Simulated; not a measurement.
**TaN: stress in a strained cell**

TaN is deformed so: zz strain of -1 %. What stress and forces result, by LAPW, PAW and all-electron datasets made for the crystal?

Method: DFT PBEsol, scalar-relativistic.

**What is known from experiment.**

The best established values are the cell and the density. A reference work gives a = 0.5181 nm and c = 0.2902 nm for hexagonal powder [7]. With three formula units, this cell reproduces the compiled densities of 14.4 g/cm³ [7] and 14.36 g/cm³ [6], both listed for the hexagonal form.

For the enthalpy of formation from the elements, two compilations give −251 kJ/mol [3] and −60.1 kcal/mol at 298.15 K [5], which are the same to within rounding. The compiled molar heat capacity is 9.7 cal/(mol K) at 293 K [2], or about 41 J/(mol K), and 45.4 J/(mol K) at 400 K [1].

A mean linear expansion coefficient of 3.6 × 10⁻⁶ /K between 0 and 1200 °C [11] and an elastic modulus of 587 GPa for ceramic material [9] are also compiled. Tantalum nitrides vary in nitrogen content, and the mononitride also occurs in other structures, including cubic δ-TaN. These two values therefore indicate magnitude and are not fine tests of a calculation on the ε phase.

Three values are doubtful for this phase. A compiled formation enthalpy of −51.2 kcal/mol at 298.15 K [4] is old, and is about 9 kcal/mol less negative than the value in [5]. A fit to X-ray reflectivity gave 12.0 ± 0.5 g/cm³ for a sputtered film about 15 nm thick on SiO₂/Si, annealed in vacuum at 700 °C, with a N/metal ratio of 0.7–1 [8]; this describes the film, not the ideal crystal. The Ta 4f₇/₂ binding energy of 23.2 eV, referenced to adventitious C 1s at 284.8 eV, was assigned to δ-TaN, a minority phase in a Ta₂N₃(O) film grown at 800 °C [10], and so belongs to another structure.

Sources

[1] a printed reference work, on enthalpies of phase change and heat capacities
[2] a printed reference work, on specific heat of refractory nitrides, aluminides and silicides
[3] a printed reference work, on thermochemical data of elements and inorganic compounds
[4] a printed reference work, on heats and free energies of formation of compounds
[5] a printed reference work, on standard thermochemical properties of inorganic compounds
[6] a printed reference work, on nitriding of steel and alloy nitride properties
[7] a printed reference work, on physical properties of tantalum compounds and intermetallics
[8] "Chemical Interaction of Hydrogen Radicals (H*) with Transition Metal Nitrides" (2023, doi:10.1021/acs.jpcc.3c04490)
[9] a printed reference work, on properties of hard compounds for cemented carbide tools
[10] "Metastable Ta2N3 with highly tunable electrical conductivity via oxygen incorporation" (2021, doi:10.1039/d1mh00017a)
[11] a printed reference work, on physical properties of refractory transition metal compounds

This is context; the session makes no direct comparison.

### Step 1. The structure to begin with

It takes space group P-62m (No. 189, hexagonal). Conventional cell: a = 5.196 Å, b = 5.196 Å, c = 2.911 Å, α = 90.00°, β = 90.00°, γ = 120.00°. Ta (site symmetry -6) is surrounded by 6 N at 2.16 Å. Ta (site symmetry -62m) is surrounded by 3 N at 2.04 Å. Around N (site symmetry m2m) lie 5 Ta at 2.04 to 2.16 Å.

Structure file:

```cif
data_structure
_symmetry_space_group_name_H-M 'P-62m'
_symmetry_Int_Tables_number 189
_cell_length_a 5.1960
_cell_length_b 5.1960
_cell_length_c 2.9110
_cell_angle_alpha 90.000
_cell_angle_beta 90.000
_cell_angle_gamma 120.000
_cell_volume 68.06
loop_
_atom_site_label
_atom_site_type_symbol
_atom_site_symmetry_multiplicity
_atom_site_Wyckoff_symbol
_atom_site_fract_x
_atom_site_fract_y
_atom_site_fract_z
_atom_site_occupancy
Ta1 Ta 2 d 0.33333 0.66667 0.50000 1
Ta2 Ta 1 a 0.00000 0.00000 0.00000 1
N1 N 3 f 0.39285 0.00000 0.00000 1
```

The file gives the conventional cell by its symmetry; the runs use the cell typed in the input.

Atoms are numbered in the order of the input: Ta1, Ta2, Ta3, N4, N5, N6.

### Step 2. The deformed structure

Space group P-62m before, P-62m after.

### Step 3. LAPW, all electrons

Contents of input.yaml:

```yaml
crystal:
  lattice:
    - [5.1960008669, 0.0, 0.0]
    - [-2.5980004334, 4.4998687488, 0.0]
    - [0.0, 0.0, 2.88189]
  atoms:
    - { symbol: Ta, position: [0.3333333333, 0.6666666667, 0.5] }
    - { symbol: Ta, position: [0.6666666667, 0.3333333333, 0.5] }
    - { symbol: Ta, position: [0.0, 0.0, 0.0] }
    - { symbol: "N", position: [0.39285, 0.0, 0.0] }
    - { symbol: "N", position: [0.60715, 0.60715, 0.0] }
    - { symbol: "N", position: [0.0, 0.39285, 0.0] }
kpoints:
  mp_grid: { grid: [6, 6, 9] }
  band_path:
    path:
      - [0.0, 0.0, 0.0]
      - [0.5, 0.0, 0.0]
      - [0.3333333333, 0.3333333333, 0.0]
      - [0.0, 0.0, 0.0]
      - [0.0, 0.0, 0.5]
      - [0.5, 0.0, 0.5]
      - [0.3333333333, 0.3333333333, 0.5]
      - [0.0, 0.0, 0.5]
      - [0.5, 0.0, 0.5]
    npoints: 5
scf:
  occupations: { method: fermi_dirac, width: 0.01 }
hamiltonian:
  xc: pbesol
  pseudopotentials: { kind: all_electron, lapw: { basis_error: 0.001 } }
output:
  forces: true
  stress: true
  eigenvalues: true
```

The run is started by

```sh
dft run input.yaml --threads 2 --pin off --max-ram 8192MiB --backend cpu --events-out ev --progress --plain --runs-dir out
```

Log, shortened:

```text
LAPW: plane waves up to 10.563 Å⁻¹, error target 1.0e-3 eV per atom; small_component_spin mean_spin; N in spheres of 0.853 Å, 7 of its electrons in bands, Dirac shells []; Ta in spheres of 1.188 Å, 45 of its electrons in bands, Dirac shells []
[...]
Pseudopotentials: kind: all_electron
Pseudopotential: Ta, LAPW, valence charge 45, Koelling and Harmon's equation, gaussian nucleus
Pseudopotential: N, LAPW, valence charge 7, Koelling and Harmon's equation, gaussian nucleus
Functional definition: PBEsol
[...]
Crystal: 6 atoms, lattice volume = 67.382 Å³
Basis set: ecut = 425.12027566244456 eV, 1299 PW (Γ), exchange–correlation at level 2
Bands: 94, of which v1, the nominal top of the filled ones, is band 78 counted from 1 (77 counted from 0)
Symmetry: 12 space group operations
Space group: P-62m (ITA 189), of the structure as read, at distance tolerance 4.1e-5 Å
k-points: 35 of 324 (time reversal used)
[...]
SCF iter   1: F=—  HF=-1277797.744066 eV  |F-HF|=—  |Δ(HF+E_count)|=         —  Δρ=1.39e-1  dr2=1.54e1  ethr=9.88e-3  ⟨swp⟩=2.0  Hψ=20259  notcnv=0
[...]
the basis was enlarged: its passes take 1.6 MiB over the memory plan, 2 of 2 planned eigensolver slots
[...]
SCF iter  11: F=-1277791.996030 eV  HF=-1277791.996030 eV  |F-HF|=3.96e-9  |Δ(HF+E_count)|=   5.01e-8  Δρ=4.67e-6  dr2=1.34e-8  ethr=1.69e-10  ⟨swp⟩=2.0  Hψ=9838  notcnv=0
[...]
NSCF: frozen V_eff on 41 k-points
SCF converged after 11 iterations
Free energy (F): -1277791.996030 eV
[...]
E sigma→0 (E₀):  -1277791.995859 eV
Entropy (-TS):   -0.000342 eV (-0.057 meV/atom)
Fermi energy:    24.783358 eV
[...]
--- Forces (eV/Å), atoms counted from 1 ---
  atom   1  Ta    -0.00000000    -0.00000000     0.00000000
  atom   2  Ta    -0.00000000     0.00000000     0.00000000
  atom   3  Ta     0.00000000    -0.00000000     0.00000000
  atom   4  N     -0.02311124     0.00000000    -0.00000000
  atom   5  N      0.01155562     0.02001492    -0.00000000
  atom   6  N      0.01155562    -0.02001492    -0.00000000
[...]
--- Stress (GPa, compression-positive) ---
       -1.317881       0.000000       0.000000
        0.000000      -1.317881       0.000000
        0.000000       0.000000       1.448617
  P = ⅓ Tr σ = -0.3957 GPa (-3.957 kbar)
--- Band table (eV; the first three rows and the last of 35) ---
[...]
```

It took 3 min on 2 threads of Arm Neoverse V2, shared host; peak memory 0.88 GiB.

Result: pressure -0.40 GPa; no gap; largest force 0.023 eV/Å.

### Step 4. Frozen-core PAW

Contents of input.yaml:

```yaml
crystal:
  lattice:
    - [5.1960008669, 0.0, 0.0]
    - [-2.5980004334, 4.4998687488, 0.0]
    - [0.0, 0.0, 2.88189]
  atoms:
    - { symbol: Ta, position: [0.3333333333, 0.6666666667, 0.5] }
    - { symbol: Ta, position: [0.6666666667, 0.3333333333, 0.5] }
    - { symbol: Ta, position: [0.0, 0.0, 0.0] }
    - { symbol: "N", position: [0.39285, 0.0, 0.0] }
    - { symbol: "N", position: [0.60715, 0.60715, 0.0] }
    - { symbol: "N", position: [0.0, 0.39285, 0.0] }
kpoints:
  mp_grid: { grid: [6, 6, 9] }
scf:
  occupations: { method: fermi_dirac, width: 0.01 }
hamiltonian:
  xc: pbesol
  pseudopotentials: { kind: paw }
output:
  forces: true
  stress: true
  eigenvalues: true
  efg: { contact_densities: true }
```

The run is started by

```sh
dft run input.yaml --threads 2 --pin off --max-ram 8192MiB --backend cpu --events-out ev --progress --plain --runs-dir out
```

Log:

```text
Ta: output.efg is read without spin–orbit coupling, which moves field gradients at and beside such atoms by some per cent and up to a factor of two; PAW files take it under magnetization.noncollinear and magnetization.spin_orbit
Engine: dft
Pseudopotentials: kind: paw
Pseudopotential: Ta, paw, valence charge 13, recommended cutoff 420 eV (normal)
Pseudopotential: N, paw, valence charge 5, recommended cutoff 420 eV (normal)
[... 1 set-up line as earlier in the session ...]
  exchange = pbesol_x
  correlation = pbesol_c
Crystal: 6 atoms, lattice volume = 67.382 Å³
Basis set: ecut = 420 eV, 1287 PW (Γ), exchange–correlation on 72×72×40 points (8 copies of the dense FFT grid, shifted against one another)
Bands: 33, of which v1, the nominal top of the filled ones, is band 27 counted from 1 (26 counted from 0)
[... 2 set-up lines as earlier in the session ...]
k-points: 35 of 324 (time reversal used)
Non-local potential: Ta, projectors of the file, l = 0: 3, l = 1: 2, l = 2: 2, l = 3: 1
Non-local potential: N, projectors of the file, l = 0: 2, l = 1: 2, l = 2: 1
PAW form: soft (Blöchl's): semilocal exchange-correlation on the pseudo side does not see the compensation charge
PAW frozen core: Ta, regenerated for the run's functional, and the local potential with it (the file was generated under x = pbe(κ = 0.804, μ = 0.2195149727645171), c = pbe(β = 0.06672455060314922))
PAW frozen core: N, regenerated for the run's functional, and the local potential with it (the file was generated under x = pbe(κ = 0.804, μ = 0.2195149727645171), c = pbe(β = 0.06672455060314922))
PAW one-centre angular grid: Ta, 590 points (default); XC on 64 Gauss nodes
PAW one-centre angular grid: N, 110 points (default); XC on 64 Gauss nodes
Initial density: superposition of atomic densities (neutral atoms: chi_scale 0, normalization atom), corrected by the library's trained network
Initial wavefunctions: pseudopotential atomic-orbital guess
Functional: x = pbesol(κ = 0.804, μ = 0.12345679012345678), c = pbesol(β = 0.046)
SCF iter   1: F=—  HF=-30562.993769 eV  |F-HF|=—  |Δ(HF+E_count)|=         —  Δρ=1.23e-2  dr2=9.41e-2  ethr=1.77e-3  ⟨swp⟩=6.3  Hψ=4861  notcnv=0
preconditioner: auto → Resta (q_TF=auto, 2.629 Å⁻¹)  ε∞=7.7  [insulator: Δε(μ)=0.084 eV  Ē_g=9.556 eV  σ=0.010 eV  W_gap=0.92  n_scr=26 (ndim 8)  ℏωp=24.8 eV  f_vac=0.000  D(μ)=0.61/eV (n_scr^D=0)  ε∞_Penn≈7.7]
SCF iter   2: F=—  HF=-30562.975384 eV  |F-HF|=—  |Δ(HF+E_count)|=   1.84e-2  Δρ=4.60e-3  dr2=9.47e-3  ethr=1.74e-4  ⟨swp⟩=2.0  Hψ=1987  notcnv=0  defer=47
SCF iter   3: F=—  HF=-30562.974264 eV  |F-HF|=—  |Δ(HF+E_count)|=   1.12e-3  Δρ=2.29e-3  dr2=2.66e-3  ethr=1.75e-5  ⟨swp⟩=2.9  Hψ=1714  notcnv=0  defer=17
automatic band count: iteration 3 solves 32 bands in place of 33: the levels show a gap, and the empty bands left out lie too high to hold charge; the band table lists the bands solved (type scf.n_extra_bands for more)
SCF iter   4: F=—  HF=-30562.973817 eV  |F-HF|=—  |Δ(HF+E_count)|=   4.47e-4  Δρ=3.30e-4  dr2=4.80e-5  ethr=4.93e-6  ⟨swp⟩=2.0  Hψ=1762  notcnv=0  defer=17
SCF iter   5: F=—  HF=-30562.973873 eV  |F-HF|=—  |Δ(HF+E_count)|=   5.60e-5  Δρ=9.11e-5  dr2=1.09e-5  ethr=8.90e-8  ⟨swp⟩=2.0  Hψ=1627  notcnv=0  defer=17
SCF iter   6: F=—  HF=-30562.973871 eV  |F-HF|=—  |Δ(HF+E_count)|=   1.86e-6  Δρ=2.15e-5  dr2=1.55e-7  ethr=2.01e-8  ⟨swp⟩=2.0  Hψ=1478  notcnv=0  defer=17
SCF iter   7: F=-30562.973871 eV  HF=-30562.973871 eV  |F-HF|=1.61e-9  |Δ(HF+E_count)|=   2.24e-8  Δρ=3.08e-6  dr2=4.45e-9  ethr=1.85e-10  ⟨swp⟩=6.6  Hψ=4047  notcnv=0
SCF 1 converged in 7 iterations: F = -30562.973871 eV  dr2 = 4.45e-9
SCF converged after 7 iterations
Free energy (F): -30562.973871 eV
Harris-Foulkes:  -30562.973871 eV  (|F-HF|=1.61e-9)
Internal energy: -30562.973523 eV  (E = F + TS)
E sigma→0 (E₀):  -30562.973697 eV
Entropy (-TS):   -0.000348 eV (-0.058 meV/atom)
Fermi energy:    19.784958 eV
--- Per-component energies (eV) ---
  E_band       = -214.225435
  E_kinetic    = 1498.595881
  E_local      = -2018.561152  (includes V_loc(G=0)·N_el)
  E_nonlocal   = 189.030168
  E_hartree    = 683.342351
  E_xc         = -833.271408
  E_vxc        = -844.424295  (∫ρ·V_xc dr)
  E_paw        = -25186.711326  (= ΣΔE_a)
  E_vpaw       = -405.550967  (= ΣTr[D̂ρ^β])
  E_aug_tail   = 0.000830  (compensation charges beyond the density's cutoff)
  E_ewald      = -4896.124105
  E_core_change = 0.725236  (= ΣΔE_core)
  E_smearing   = -0.000348  (= −TS)
  E_closure    = 0.000000  (closes the sum)
  Σ components = -30562.973871   (vs F -30562.973871, Δ=0.00e0)
--- Forces (eV/Å), atoms counted from 1 ---
  atom   1  Ta    -0.00000000    -0.00000000     0.00000000
  atom   2  Ta    -0.00000000     0.00000000    -0.00000000
  atom   3  Ta     0.00000000    -0.00000000    -0.00000000
  atom   4  N     -0.00945757     0.00000000    -0.00000000
  atom   5  N      0.00472878     0.00819049    -0.00000000
  atom   6  N      0.00472878    -0.00819049    -0.00000000
  max |Σ_I F_I| component: 3.63e-16 eV/Å
--- Stress (GPa, compression-positive) ---
       -1.256277       0.000000       0.000000
        0.000000      -1.256277       0.000000
        0.000000       0.000000       1.467253
  P = ⅓ Tr σ = -0.3484 GPa (-3.484 kbar)
--- PAW observables at the nuclei: V_zz in 10²¹ V/m², potentials from the cell's mean, atoms counted from 1 ---
  atom   1  Ta V_zz =   -21.013319   η = 0.0000   by run symmetry: allowed
            electrostatic potential = -14499.694105 V   contact ρ = 8144132.771007 e/Å³
  atom   2  Ta V_zz =   -21.013319   η = 0.0000   by run symmetry: allowed
            electrostatic potential = -14499.694105 V   contact ρ = 8144132.771007 e/Å³
  atom   3  Ta V_zz =   +12.711951   η = 0.0000   by run symmetry: allowed
            electrostatic potential = -14500.253599 V   contact ρ = 8144194.054480 e/Å³
  atom   4  N  V_zz =    -1.380935   η = 0.2578   by run symmetry: allowed
            electrostatic potential = -528.431339 V   contact ρ = 1403.892445 e/Å³
  atom   5  N  V_zz =    -1.380935   η = 0.2578   by run symmetry: allowed
            electrostatic potential = -528.431339 V   contact ρ = 1403.892445 e/Å³
  atom   6  N  V_zz =    -1.380935   η = 0.2578   by run symmetry: allowed
            electrostatic potential = -528.431339 V   contact ρ = 1403.892445 e/Å³
--- Band table (eV; the first three rows and the last of 35) ---
  k-point 0: bands = ["-49.4888", "-49.4430", "-48.8497", "-16.3390", "-16.3390", "-15.9803", "-15.9803", "-15.7688", "-15.6587", "-15.5349", "-15.5349", "-14.8517", "1.4055", "4.1689", "4.1689", "10.2920", "13.1359", "13.1359", "13.2200", "14.0456", "14.0456", "14.6736", "14.6736", "15.5250", "16.4992", "17.7724", "18.8295", "18.8295", "20.4565", "20.4565", "21.4943", "21.7806"]
  k-point 1: bands = ["-49.4827", "-49.4371", "-48.8445", "-16.3200", "-16.3200", "-15.9604", "-15.9604", "-15.8863", "-15.7638", "-15.5330", "-15.5330", "-14.9419", "1.6480", "4.1023", "4.1023", "10.7181", "12.9250", "12.9250", "13.4282", "13.9108", "13.9108", "14.6207", "14.6207", "14.8773", "16.9255", "18.3647", "18.3647", "18.3795", "21.0375", "21.0375", "21.7090", "21.8244"]
  k-point 2: bands = ["-49.4674", "-49.4224", "-48.8313", "-16.2713", "-16.2713", "-16.1738", "-16.0224", "-15.9079", "-15.9079", "-15.5304", "-15.5304", "-15.1646", "2.2892", "3.9252", "3.9252", "11.8505", "12.4020", "12.4020", "13.0668", "13.6777", "13.6777", "14.4398", "14.4398", "14.4629", "17.9069", "17.9069", "18.2334", "19.7380", "21.2251", "21.2251", "21.9480", "21.9480"]
  k-point 34: bands = ["-49.4166", "-49.4166", "-48.8065", "-16.5976", "-16.5976", "-16.2441", "-15.9882", "-15.9882", "-15.7435", "-15.5396", "-15.5251", "-15.5251", "3.2330", "3.9119", "3.9119", "11.5415", "11.5415", "12.4443", "12.4842", "12.4842", "13.1239", "13.2094", "15.6159", "15.6159", "17.3019", "17.3019", "18.0959", "22.0663", "22.0663", "22.2928", "22.6184", "22.6184"]
```

Run time: 4.6 s. Hardware: 2 threads of Arm Neoverse V2, shared host; peak memory 0.37 GiB.

Result: pressure -0.35 GPa; no gap; largest force 0.009 eV/Å; Vzz Ta1 -21.01 (η = 0.00), Ta3 12.71 (η = 0.00), N4 -1.38 (η = 0.26) (10²¹ V/m²).

(Part 1 of 2 ends here.)
